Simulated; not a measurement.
**ClH: geometry optimisation, by script**

What geometry does ClH take? The task is a geometry optimisation, for ClH. SMILES: Cl.

Program: the Python package of the program. Level of theory: PBE/6-31G*. These are calculated values, not measurements.

**What was measured.**

A printed reference work, textbook reports, for the gas of ClH: rotational constant 10.59 cm⁻¹.

“Submillimeter absorption from SH+, a new widespread interstellar radical, 13CH+ and HCl”, 2010, arxiv:1009.2825 quotes, for the gas of ClH: dipole moment 1.1086 ± 0.0003 D.

The runs below are set against these values where they give the same quantity.

## Step 1: Starting point

Bond lengths: Cl1–H2 1.376 Å.

The script holds or builds the structure itself.

## Step 2: Script

The input, opt_clh.py:

```python
"""Geometry optimisation of ClH."""

import itertools

import dft as az
from ase import Atoms
from ase.data import atomic_numbers, covalent_radii
import numpy as np


def main() -> None:
    atoms = Atoms(["Cl", "H"], positions=[
        [0.6878, 0.0, 0.0],
        [-0.6878, 0.0, 0.0],
    ])
    molecule = az.Crystal.molecule_from_ase(atoms)

    setup = molecule.calculation()
    setup = setup.basis(gaussian="6-31G*").functional("PBE")
    symbols = [site.symbol for site in molecule.cartesian_sites]
    start = np.array([site.position_ang for site in molecule.cartesian_sites], dtype=float)
    def progress(event):
        if event["event"] == "relax_step":
            row = event["data"]
            print(f"step {row['step']:3d}  E = {row['lagrangian_ev']:.6f} eV  largest force component {row['allowed_force_max_ev_ang']:.4f} eV/A")


    r = setup.relax(force_tolerance=0.01).session().plan().execute(on_event=progress).report
    end = np.array(r["positions_ang"])

    print("reference energy %16.6f eV" % r["reference_energy_ev"])
    print("total energy     %16.6f eV" % r["free_energy_ev"])
    print("occupied orbitals outside the frozen core (up, down):", r["n_occupied"], " frozen:", r["n_frozen"], " virtual:", r["n_virtual"])

    # pairs closer than 1.2 times the sum of covalent radii, before or after
    radius = [covalent_radii[atomic_numbers[s]] for s in symbols]
    span = lambda where, i, j: np.linalg.norm(where[i] - where[j])
    bonded = [(i, j) for i, j in itertools.combinations(range(len(symbols)), 2) if min(span(start, i, j), span(end, i, j)) < 1.2 * (radius[i] + radius[j])]
    print("pair        before    after (A)")
    for i, j in bonded:
        print(f"{symbols[i]}{i}-{symbols[j]}{j}".ljust(10), f"{span(start, i, j):8.4f} {span(end, i, j):8.4f}")

    charges = r["charge_distribution"]
    dipole = np.array(charges["dipole_moment_e_ang"]) * 4.803205
    print("dipole (D): {:.3f} {:.3f} {:.3f}, length {:.3f}".format(*dipole, np.linalg.norm(dipole)))
    print("atom  Mulliken   Lowdin")
    for symbol, m, l in zip(symbols, charges["mulliken_charges_e"], charges["lowdin_charges_e"]):
        print(f"{symbol:4s} {m:9.3f} {l:8.3f}")
    with open("clh_opt.xyz", "w") as handle:
        handle.write(f"{len(symbols)}\nrelaxed ClH\n")
        handle.writelines(f"{s:2s} {x:11.6f} {y:11.6f} {z:11.6f}\n" for s, (x, y, z) in zip(symbols, end))


if __name__ == "__main__":
    main()
```

## Step 3: Running it

Started as:

```bash
$ python opt_clh.py
```

What it wrote:

```text
step   1  E = -12533.115890 eV  largest force component 1.8978 eV/A
step   2  E = -12533.184732 eV  largest force component 0.8062 eV/A
step   3  E = -12533.196557 eV  largest force component 0.1314 eV/A
step   4  E = -12533.196840 eV  largest force component 0.0047 eV/A
reference energy    -12533.196855 eV
total energy        -12533.196855 eV
occupied orbitals outside the frozen core (up, down): [9, 9]  frozen: 0  virtual: [12, 12]
pair        before    after (A)
Cl0-H1       1.3756   1.2963
dipole (D): -1.490 -0.000 0.000, length 1.490
atom  Mulliken   Lowdin
Cl      -0.232   -0.141
H        0.232    0.141
```

Run time: 1.9 s. Hardware: 1 thread of Arm Neoverse V1, shared host; peak memory 0.15 GiB.

clh_opt.xyz, as written:

```xyz
2
relaxed ClH
Cl    0.648163    0.000000    0.000000
H    -0.648163   -0.000000   -0.000000
```

## Step 4: The run's own record

From the engine's report, whether the script printed it or not:

```csv
item,value
SCF cycles in all,47
orbitals,21
total energy (eV),-12533.19686
```

## Step 5: Path of the relaxation

The steps of the relaxation:

| step | energy from step 1 (eV) | largest force component (eV/Å) |
| --- | --- | --- |
| 1 | 0.0000 | 1.8978 |
| 2 | -0.0688 | 0.8062 |
| 3 | -0.0807 | 0.1314 |
| 4 | -0.0810 | 0.0047 |

Step 1 is the start.

Before: Bond lengths: Cl1–H2 1.376 Å.

After: Bond lengths: Cl1–H2 1.296 Å.

## Step 6: Outcome

```
                    quantity           value
                total energy  -12533.1969 eV
               dipole moment          1.49 D
     moves of the relaxation               3
               energy gained        0.081 eV
last largest force component     0.0047 eV/Å
```

What this shows: The relaxed geometry gives a rotational constant B of 10.241 cm⁻¹ for the commonest isotopes; measured is 10.59 cm⁻¹ (a printed reference work, textbook), a miss of -3.3 %. After 3 moves the largest shift is 0.040 Å. Against the measured dipole moment of ClH, 1.1086 D (quoted in “Submillimeter absorption from SH+, a new widespread interstellar radical, 13CH+ and HCl”, 2010, arxiv:1009.2825), the calculated 1.49 D is off by +34.4 %. So large a miss can be the level of theory's own, or it may mean another phase, state or a wrong row. 3 values of this kind are on record in papers (1.093 to 1.1086 D); this one was drawn at random among those near their median, those with a stated uncertainty first. Caveats:
- The end point is the stationary point reached from this start; no frequency run checks that it is a minimum, and the basis set is modest.
- The Löwdin charges here are taken after orthogonalising the functions within each atom; they differ from plain Löwdin charges, and their signs can be unphysical.
